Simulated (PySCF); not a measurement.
**CH2F2: electronic excitations at several levels of theory**

Aim: compute the electronic excitations of CH2F2 (`FCF`) at several levels, and see how far they spread and what each costs.

The runs use PySCF 2.14.0, with density-fitted response routines of our own; the level of theory stands in each step. All values are computed, except where a source is named. Atoms count from 0, in the outputs and in this text.

**Experimental background.**

Difluoromethane is a near-prolate asymmetric top, and its rotational constants are A = 1.639, B = 0.354 and C = 0.309 cm⁻¹ [4]. Compiled values of the gas-phase electric dipole moment are 1.97 D [8], 1.978 D [9] and 6.54 × 10⁻³⁰ C m [7]; the last is an older value and, once converted, slightly below the other two.

Three ground-state vibrational wavenumbers come from an older compilation: 1508 cm⁻¹ for the CH₂ deformation ν₂, 1079 cm⁻¹ for the C–F stretch ν₃ and 532 cm⁻¹ for the CF₂ deformation ν₄ [12]. The ν₃ value is unusual, since this fundamental is normally placed near 1110 cm⁻¹.

The standard enthalpy of formation of the gas is given as −452.2 kJ/mol [5] and −452.3 kJ/mol [6]. An older compiled value, −106.3 kcal/mol [2], is less negative by about 7 kJ/mol. The atomization enthalpy of 420.1 kcal/mol [2] probably rests on that older value and would then be slightly too low. A static calculation leaves out the zero-point energy, roughly 20 kcal/mol, and so gives a larger atomization energy than the measured enthalpy.

The first ionisation energy is 12.71 eV [10]. Dissociative photoionization to CHF₂⁺ and a hydrogen atom has a 0 K onset of 13.060 ± 0.015 eV [1]. The C 1s binding energy, from X-ray photoelectron spectroscopy of the gas, is 296.4 ± 0.2 eV [3].

In the vacuum-ultraviolet absorption spectrum, the first band is centred on 9.28 eV, a value quoted from earlier work that compared absorption with fluorescence [11]. The second band, recorded with synchrotron radiation on commercial gas at room temperature, is most intense at 10.285 eV, above its apparent onset; it is assigned to a Rydberg state with n = 3, whereas the first band is described as largely valence in character [11]. In a reanalysed earlier spectrum, a peak at 11.732 eV is assigned, with the help of a calculation, to the 3¹B₁ valence state, which accounts for some of the peaks in the third band but not for its whole range [11]. The most intense band of the spectrum, also from earlier data, is about 2 eV wide with a broad maximum near 15.7 eV; it overlaps the band before it and is held to contain both valence and Rydberg states, so the maximum is not the energy of a single transition [11].

Sources

[1] a printed reference work, on dissociative photoionization thermochemistry of fluorinated ethenes
[2] a printed reference work, on atomization energies and formation heats of organic molecules
[3] a printed reference work, on core-level binding energies of small gas molecules
[4] a printed reference work, on rotational constants, vibrational frequencies and rotation barriers of molecules
[5] a printed reference work, on standard thermodynamic properties of carbon compounds
[6] a printed reference work, on standard thermodynamic properties of chemical substances
[7] a printed reference work, on molecular polarisabilities and hyperpolarisabilities of small molecules
[8] a printed reference work, on gas-phase electric dipole moments of small molecules
[9] a printed reference work, on electric dipole moments of small molecules
[10] a printed reference work, on gas-phase proton affinities and ionisation energies
[11] "The valence and Rydberg states of difluoromethane: A combined experimental vacuum ultraviolet spectrum absorption and theoretical study by ab initio configuration interaction and density functional computations" (2023, arXiv:2307.13354)
[12] a printed reference work, on photoelectron spectra of fluoromethanes and halogenated ethane

This is context; the session makes no direct comparison.

### Step 1. The starting structure

5 atoms, charge 0, multiplicity 1; geometry from: GFN2-xTB.

Bonds of the start (Å): F0–C1 1.34, C1–F2 1.34, C1–H3 1.10, C1–H4 1.10.

### Step 2. Relaxing the molecule at PBE0-D3(BJ)/def2-TZVP

What the job is given:

```
{"job": {"xc": "PBE0", "basis": "def2-TZVP", "d3": "d3bj", "grid": 2, "kind": "geom"}, "charge": 0, "multiplicity": 1}
F     -1.081440    -0.266320    -0.017430
C     -0.015740     0.549030     0.059240
F      1.094770    -0.202760    -0.033180
H     -0.023170     1.051460     1.036130
H     -0.042180     1.247730    -0.788070
```

Standard output:

```text
step   0  E = -238.85543552  max force = 0.006929
step   1  E = -238.85555830  max force = 0.003169
step   2  E = -238.85557157  max force = 0.000283
optimisation converged
```

Wall time 20 s (4 threads of Intel Xeon at 2.50GHz (Skylake/Cascade Lake), shared host).

Along the way:

```
step  energy from step 0 (eV)  largest force component (eV/Å)
   0                   0.0000                          0.3563
   1                  -0.0033                          0.1630
   2                  -0.0037                          0.0146
```

Distances of close pairs at the start and the end, largest changes first:

```
 bond  before (Å)  after (Å)  change (Å)
F0–C1       1.344      1.351      +0.007
C1–F2       1.344      1.351      +0.007
C1–H3       1.099      1.093      -0.005
C1–H4       1.099      1.093      -0.005
```

The next job starts from the end point, and lists it.

```
                         at the end point                  value
  point group (found at 0.08 Å tolerance)                    C2v
rotational constants (GHz, main isotopes)  49.824, 10.653, 9.318
                        dipole moment (D)                   1.86
```

### Step 3. TDDFT and polarisability: CAM-B3LYP/aug-cc-pVTZ

What the job is given:

```
{"job": {"kind": "uv", "xc": "CAM-B3LYP", "basis": "aug-cc-pVTZ", "nstates": 14, "ntriplets": 2}, "charge": 0, "multiplicity": 1}
F     -1.091475    -0.264863    -0.015191
C     -0.015513     0.548996     0.058841
F      1.102623    -0.204457    -0.029639
H     -0.023058     1.055563     1.027605
H     -0.040336     1.243901    -0.784926
```

Method: TDDFT CAM-B3LYP/aug-cc-pVTZ, vertical, gas phase, core orbitals frozen in the response.

Standard output:

```text
coarse grid: 4504 points
cycle   1  E = -238.9444429868  dE =  2.944e-01  |g| = 7.012e-01  |ddm| = 4.006e+00
cycle   2  E = -238.9055081016  dE =  3.893e-02  |g| = 9.232e-01  |ddm| = 1.589e+00
cycle   3  E = -239.0229726345  dE = -1.175e-01  |g| = 3.820e-02  |ddm| = 8.591e-01
cycle   4  E = -239.0231688076  dE = -1.962e-04  |g| = 1.371e-02  |ddm| = 5.747e-02
cycle   5  E = -239.0232019287  dE = -3.312e-05  |g| = 2.712e-03  |ddm| = 2.413e-02
cycle   6  E = -239.0232036259  dE = -1.697e-06  |g| = 2.761e-04  |ddm| = 5.081e-03
final grid: 45160 points
cycle   7  E = -239.0209929263  dE = -3.588e-05  |g| = 5.174e-03  |ddm| = 9.032e-02
cycle   8  E = -239.0209912214  dE =  1.705e-06  |g| = 6.355e-03  |ddm| = 1.223e-02
cycle   9  E = -239.0209965707  dE = -5.349e-06  |g| = 2.209e-04  |ddm| = 6.013e-03
cycle  10  E = -239.0209965768  dE = -6.046e-09  |g| = 1.065e-04  |ddm| = 5.866e-04
cycle  11  E = -239.0209965790  dE = -2.202e-09  |g| = 1.417e-05  |ddm| = 1.769e-04
cycle  12  E = -239.0209965790  dE = -3.263e-11  |g| = 1.880e-06  |ddm| = 2.351e-05
converged SCF energy = -239.0209965790

Static polarisability (au): isotropic 17.785, principal 16.849 17.727 18.778

Singlet excitations
state   eV       nm        f      main configurations
  1   8.8731    139.7   0.02571   H->L 0.88, H->L+4 0.10
  2   9.4811    130.8   0.00000   H->L+2 0.86
  3   9.7452    127.2   0.01235   H->L+3 0.90
  4   9.8049    126.5   0.03525   H->L+1 0.90, H->L+5 0.09
  5  10.7242    115.6   0.02119   H-1->L 0.75, H-1->L+4 0.08, H-1->L+3 0.08
  6  10.9365    113.4   0.00319   H-2->L 0.70, H-1->L+2 0.18
  7  11.3715    109.0   0.00000   H-3->L 0.74, H-3->L+3 0.09, H-3->L+4 0.08
  8  11.4465    108.3   0.06037   H->L+4 0.66, H->L+6 0.19
  9  11.5246    107.6   0.02348   H-1->L+2 0.65, H-2->L 0.20
 10  11.5635    107.2   0.00349   H-1->L+3 0.55, H-2->L+2 0.21, H-1->L 0.16
 11  11.6444    106.5   0.00000   H-1->L+1 0.86, H-1->L+5 0.11
 12  11.7552    105.5   0.02933   H-2->L+3 0.46, H->L+5 0.42
 13  11.8133    105.0   0.03517   H-2->L+1 0.86, H-2->L+5 0.10
 14  11.8589    104.5   0.06381   H->L+5 0.46, H-2->L+3 0.41

Triplet excitations (Tamm-Dancoff, eV): 8.6538 9.1970
```

It took 28 s on 4 threads of Intel Xeon at 2.50GHz (Skylake/Cascade Lake), shared host.

The orbitals next to the gap, with their largest atomic shares:

```
orbital      eV                      atoms
 HOMO−3  -13.91  F2 44 %, F0 44 %, C1 10 %
 HOMO−2  -13.52  F0 36 %, F2 36 %, C1 17 %
 HOMO−1  -13.29   F2 45 %, F0 45 %, C1 9 %
   HOMO  -11.52  C1 32 %, F0 25 %, F2 25 %
   LUMO    0.27   H4 46 %, H3 46 %, C1 6 %
 LUMO+1    0.81  C1 38 %, H3 31 %, H4 30 %
 LUMO+2    1.27    C1 79 %, F2 6 %, F0 6 %
```

With each of the 14 states as a Gaussian band of 0.4 eV half-width at 1/e, the curve within the window shown has maxima at 140 nm (ε 1,000), 127 nm (ε 1,900), 106 nm (ε 7,200) L/(mol cm). Beyond the last state computed it falls off for lack of states. The curve at chosen wavelengths:

```tsv
nm	ε (L/mol/cm)
102	2771
104	5819
106	7238
108	6082
110	3768
111	2747
113	1540
115	1153
117	908
119	674
121	734
123	1194
125	1740
126	1896
128	1819
130	1368
132	921
134	745
136	833
138	996
140	1048
141	1006
143	809
145	548
147	315
149	157
```

Ground-state properties from the same run:

```
           property  computed
  dipole moment (D)      1.97
polarisability (Å³)      2.64
 HOMO–LUMO gap (eV)     11.79
      −ε(HOMO) (eV)     11.52
```

### Step 4. Excited states and response: PBE0/aug-cc-pVTZ

What the job is given:

```
{"job": {"kind": "uv", "xc": "PBE0", "basis": "aug-cc-pVTZ", "nstates": 14, "ntriplets": 2}, "charge": 0, "multiplicity": 1}
F     -1.091475    -0.264863    -0.015191
C     -0.015513     0.548996     0.058841
F      1.102623    -0.204457    -0.029639
H     -0.023058     1.055563     1.027605
H     -0.040336     1.243901    -0.784926
```

With the program's defaults for keys left out, this is: TDDFT PBE0/aug-cc-pVTZ, vertical, gas phase, core orbitals frozen in the response.

Standard output:

```text
coarse grid: 4504 points
cycle   1  E = -238.7864692605  dE =  2.797e-01  |g| = 6.207e-01  |ddm| = 3.958e+00
cycle   2  E = -238.7201709520  dE =  6.630e-02  |g| = 9.328e-01  |ddm| = 1.455e+00
cycle   3  E = -238.8453511910  dE = -1.252e-01  |g| = 2.810e-02  |ddm| = 8.614e-01
cycle   4  E = -238.8454443131  dE = -9.312e-05  |g| = 9.148e-03  |ddm| = 3.390e-02
cycle   5  E = -238.8454561204  dE = -1.181e-05  |g| = 2.769e-03  |ddm| = 1.559e-02
cycle   6  E = -238.8454577727  dE = -1.652e-06  |g| = 1.769e-04  |ddm| = 5.061e-03
final grid: 45160 points
cycle   7  E = -238.8463402222  dE = -4.487e-05  |g| = 5.792e-03  |ddm| = 1.368e-01
cycle   8  E = -238.8463366033  dE =  3.619e-06  |g| = 7.748e-03  |ddm| = 1.617e-02
cycle   9  E = -238.8463461102  dE = -9.507e-06  |g| = 6.698e-04  |ddm| = 8.432e-03
cycle  10  E = -238.8463461783  dE = -6.805e-08  |g| = 1.905e-04  |ddm| = 1.184e-03
cycle  11  E = -238.8463461842  dE = -5.943e-09  |g| = 1.948e-05  |ddm| = 2.429e-04
cycle  12  E = -238.8463461843  dE = -4.621e-11  |g| = 1.819e-06  |ddm| = 2.011e-05
converged SCF energy = -238.8463461843

Static polarisability (au): isotropic 17.751, principal 16.818 17.702 18.732

Singlet excitations
state   eV       nm        f      main configurations
  1   8.7441    141.8   0.02744   H->L 0.97
  2   9.4287    131.5   0.00000   H->L+2 0.95
  3   9.5825    129.4   0.03061   H->L+1 0.98
  4   9.6432    128.6   0.00996   H->L+3 0.97
  5  10.5946    117.0   0.02089   H-1->L 0.95
  6  10.8329    114.5   0.00004   H-2->L 0.92
  7  11.1852    110.8   0.00000   H-3->L 0.94
  8  11.2000    110.7   0.04930   H->L+4 0.91
  9  11.3196    109.5   0.02025   H-1->L+2 0.87
 10  11.3819    108.9   0.00000   H-1->L+1 0.97
 11  11.4042    108.7   0.00045   H-1->L+3 0.65, H-2->L+2 0.28
 12  11.5069    107.7   0.00373   H->L+5 0.96
 13  11.5745    107.1   0.02214   H-2->L+1 0.97
 14  11.6742    106.2   0.08839   H-2->L+3 0.94

Triplet excitations (Tamm-Dancoff, eV): 8.5051 9.1349
```

Wall time 21 s (4 threads of Intel Xeon at 2.50GHz (Skylake/Cascade Lake), shared host).

Key values: HOMO -9.95 eV, LUMO 0.01 eV; lowest singlet 8.74 eV.

### Step 5. Excited states and response: wB97X-D/aug-cc-pVTZ

What the job is given:

```
{"job": {"kind": "uv", "xc": "wB97X-D", "basis": "aug-cc-pVTZ", "nstates": 14, "ntriplets": 2}, "charge": 0, "multiplicity": 1}
F     -1.091475    -0.264863    -0.015191
C     -0.015513     0.548996     0.058841
F      1.102623    -0.204457    -0.029639
H     -0.023058     1.055563     1.027605
H     -0.040336     1.243901    -0.784926
```

Method: TDDFT wB97X-D/aug-cc-pVTZ, vertical, gas phase, core orbitals frozen in the response.

Standard output:

```text
coarse grid: 4504 points
cycle   1  E = -238.9296550036  dE =  2.949e-01  |g| = 7.146e-01  |ddm| = 4.077e+00
cycle   2  E = -238.9141568762  dE =  1.550e-02  |g| = 8.525e-01  |ddm| = 1.603e+00
cycle   3  E = -239.0137848390  dE = -9.963e-02  |g| = 3.752e-02  |ddm| = 8.013e-01
cycle   4  E = -239.0139940486  dE = -2.092e-04  |g| = 1.305e-02  |ddm| = 9.323e-02
cycle   5  E = -239.0140264292  dE = -3.238e-05  |g| = 2.362e-03  |ddm| = 2.783e-02
cycle   6  E = -239.0140278055  dE = -1.376e-06  |g| = 3.643e-04  |ddm| = 5.981e-03
final grid: 45160 points
cycle   7  E = -239.0165084669  dE = -8.160e-05  |g| = 9.762e-03  |ddm| = 1.161e-01
cycle   8  E = -239.0165060809  dE =  2.386e-06  |g| = 1.066e-02  |ddm| = 1.973e-02
cycle   9  E = -239.0165200469  dE = -1.397e-05  |g| = 3.916e-04  |ddm| = 9.778e-03
cycle  10  E = -239.0165200732  dE = -2.636e-08  |g| = 1.795e-04  |ddm| = 9.758e-04
cycle  11  E = -239.0165200792  dE = -6.014e-09  |g| = 9.823e-06  |ddm| = 2.895e-04
cycle  12  E = -239.0165200793  dE = -5.798e-11  |g| = 3.436e-06  |ddm| = 4.128e-05
converged SCF energy = -239.0165200793

Static polarisability (au): isotropic 17.777, principal 16.882 17.723 18.726

Singlet excitations
state   eV       nm        f      main configurations
  1   8.9398    138.7   0.02525   H->L 0.84, H->L+5 0.14
  2   9.6178    128.9   0.00000   H->L+2 0.83, H->L+7 0.11
  3   9.7625    127.0   0.02964   H->L+1 0.86, H->L+4 0.12
  4   9.8525    125.8   0.01017   H->L+3 0.88
  5  10.7998    114.8   0.01883   H-1->L 0.73, H-1->L+5 0.12
  6  10.9971    112.7   0.00245   H-2->L 0.68, H-1->L+2 0.18, H-2->L+5 0.10
  7  11.3450    109.3   0.05831   H->L+5 0.67, H->L+6 0.13, H->L 0.12
  8  11.4311    108.5   0.00000   H-3->L 0.68, H-3->L+5 0.11, H->L+7 0.10
  9  11.6224    106.7   0.02860   H-1->L+2 0.61, H-2->L 0.20
 10  11.6236    106.7   0.00002   H-1->L+1 0.84, H-1->L+4 0.14
 11  11.6580    106.4   0.00184   H-1->L+3 0.59, H-2->L+2 0.17, H-1->L 0.15
 12  11.7085    105.9   0.00165   H->L+4 0.81, H->L+1 0.11
 13  11.7911    105.2   0.02500   H-2->L+1 0.84, H-2->L+4 0.13
 14  11.8870    104.3   0.00003   H->L+7 0.55, H->L+2 0.15, H->L+10 0.14

Triplet excitations (Tamm-Dancoff, eV): 8.7651 9.3876
```

It took 23 s on 4 threads of Intel Xeon at 2.50GHz (Skylake/Cascade Lake), shared host.

This run: HOMO -11.91 eV, LUMO 0.85 eV; lowest singlet 8.94 eV.

### Step 6. Ultraviolet spectrum: PBE/aug-cc-pVTZ

What the job is given:

```
{"job": {"kind": "uv", "xc": "PBE", "basis": "aug-cc-pVTZ", "nstates": 14, "ntriplets": 2}, "charge": 0, "multiplicity": 1}
F     -1.091475    -0.264863    -0.015191
C     -0.015513     0.548996     0.058841
F      1.102623    -0.204457    -0.029639
H     -0.023058     1.055563     1.027605
H     -0.040336     1.243901    -0.784926
```

Method: TDDFT PBE/aug-cc-pVTZ, vertical, gas phase, core orbitals frozen in the response.

Standard output:

```text
coarse grid: 4504 points
cycle   1  E = -238.7898448584  dE =  2.710e-01  |g| = 6.064e-01  |ddm| = 4.254e+00
cycle   2  E = -238.6333480524  dE =  1.565e-01  |g| = 1.204e+00  |ddm| = 1.588e+00
cycle   3  E = -238.8424578815  dE = -2.091e-01  |g| = 4.928e-02  |ddm| = 1.085e+00
cycle   4  E = -238.8428784486  dE = -4.206e-04  |g| = 1.441e-02  |ddm| = 9.168e-02
cycle   5  E = -238.8429174752  dE = -3.903e-05  |g| = 5.830e-03  |ddm| = 3.177e-02
cycle   6  E = -238.8429241451  dE = -6.670e-06  |g| = 4.837e-04  |ddm| = 9.165e-03
final grid: 45160 points
cycle   7  E = -238.8437761323  dE = -6.124e-05  |g| = 1.176e-02  |ddm| = 1.754e-01
cycle   8  E = -238.8437250350  dE =  5.110e-05  |g| = 2.157e-02  |ddm| = 3.806e-02
cycle   9  E = -238.8437994350  dE = -7.440e-05  |g| = 1.749e-03  |ddm| = 2.306e-02
cycle  10  E = -238.8437999690  dE = -5.340e-07  |g| = 3.883e-04  |ddm| = 3.031e-03
cycle  11  E = -238.8437999951  dE = -2.612e-08  |g| = 1.786e-05  |ddm| = 5.052e-04
cycle  12  E = -238.8437999951  dE = -4.388e-11  |g| = 3.961e-06  |ddm| = 2.013e-05
converged SCF energy = -238.8437999951

Static polarisability (au): isotropic 18.858, principal 17.785 18.825 19.962

Singlet excitations
state   eV       nm        f      main configurations
  1   7.7145    160.7   0.01937   H->L 1.00
  2   8.4781    146.2   0.02522   H->L+2 0.99
  3   8.4896    146.0   0.00000   H->L+1 1.00
  4   8.6311    143.6   0.01140   H->L+3 1.00
  5   9.1994    134.8   0.02067   H-1->L 1.00
  6   9.6164    128.9   0.00118   H-2->L 0.98
  7   9.6579    128.4   0.00000   H-3->L 1.00
  8   9.9404    124.7   0.00000   H-1->L+2 1.00
  9  10.0572    123.3   0.01144   H-1->L+1 0.98
 10  10.1423    122.2   0.02614   H->L+4 0.97
 11  10.1946    121.6   0.00477   H-1->L+3 0.92
 12  10.3150    120.2   0.02104   H-2->L+2 0.98
 13  10.3802    119.4   0.00574   H->L+5 0.99
 14  10.4074    119.1   0.00933   H-3->L+2 0.99

Triplet excitations (Tamm-Dancoff, eV): 7.5479 8.2866
```

Wall time 15 s (4 threads of Intel Xeon at 2.50GHz (Skylake/Cascade Lake), shared host).

This run: HOMO -8.13 eV, LUMO -0.42 eV; lowest singlet 7.71 eV.

### Step 7. Side by side: electronic excitations

Excitations and ground-state properties, with basis size and wall time:

```
                  run  lowest singlet (eV)  brightest (eV)      f  gap (eV)  α (Å³)  μ (D)  functions  time
CAM-B3LYP/aug-cc-pVTZ                 8.87           11.86  0.064     11.79    2.64   1.97        184  28 s
     PBE0/aug-cc-pVTZ                 8.74           11.67  0.088      9.96    2.63   1.89        184  21 s
  wB97X-D/aug-cc-pVTZ                 8.94           11.35  0.058     12.76    2.63   1.91        184  23 s
      PBE/aug-cc-pVTZ                 7.71           10.14  0.026      7.71    2.79   1.77        184  15 s
```

### Step 8. Results

| quantity | value |
| --- | --- |
| point group | C2v |
| rotational constants (main isotopes) | 49.82, 10.65, 9.32 GHz |
| lowest singlet (CAM-B3LYP/aug-cc-pVTZ) | 8.87 eV (140 nm), f = 0.026 |
| brightest single state of those computed | state 14, 11.86 eV, f = 0.064 |
| lowest triplet | 8.65 eV |
| range of the lowest singlet | 7.71 to 8.94 eV |

In words: Single values in the summary come from the first run of each kind that ended normally (CAM-B3LYP/aug-cc-pVTZ), which need not be the best level. The optimisation took 2 steps and gained 0.004 eV; among the close pairs (by a distance rule), F0–C1 changed most, from 1.344 to 1.351 Å. No frequency check was run at this level, so the end point may be a saddle. The lowest singlet, at 8.87 eV, is HOMO→LUMO 0.88, HOMO→LUMO+4 0.10 and is weak; of the 14 states computed, the strongest absorption comes from state 14 at 11.86 eV (the last computed, so partners may be missing). The lowest triplet lies 0.22 eV below the lowest singlet (triplets in Tamm-Dancoff, singlets in full TDDFT). States above −ε(HOMO) lie where TDDFT describes them poorly and they hang on the basis; the brightest is among them. The lowest singlet runs from 7.71 eV (PBE/aug-cc-pVTZ) to 8.94 eV (wB97X-D/aug-cc-pVTZ), while the orbital gap spans 7.71 to 12.76 eV: the excitation energy moves far less from run to run than the orbital gap does. The lowest state need not be the same one in every run. The runs solved for a few states only, so the brightest column depends on that window.
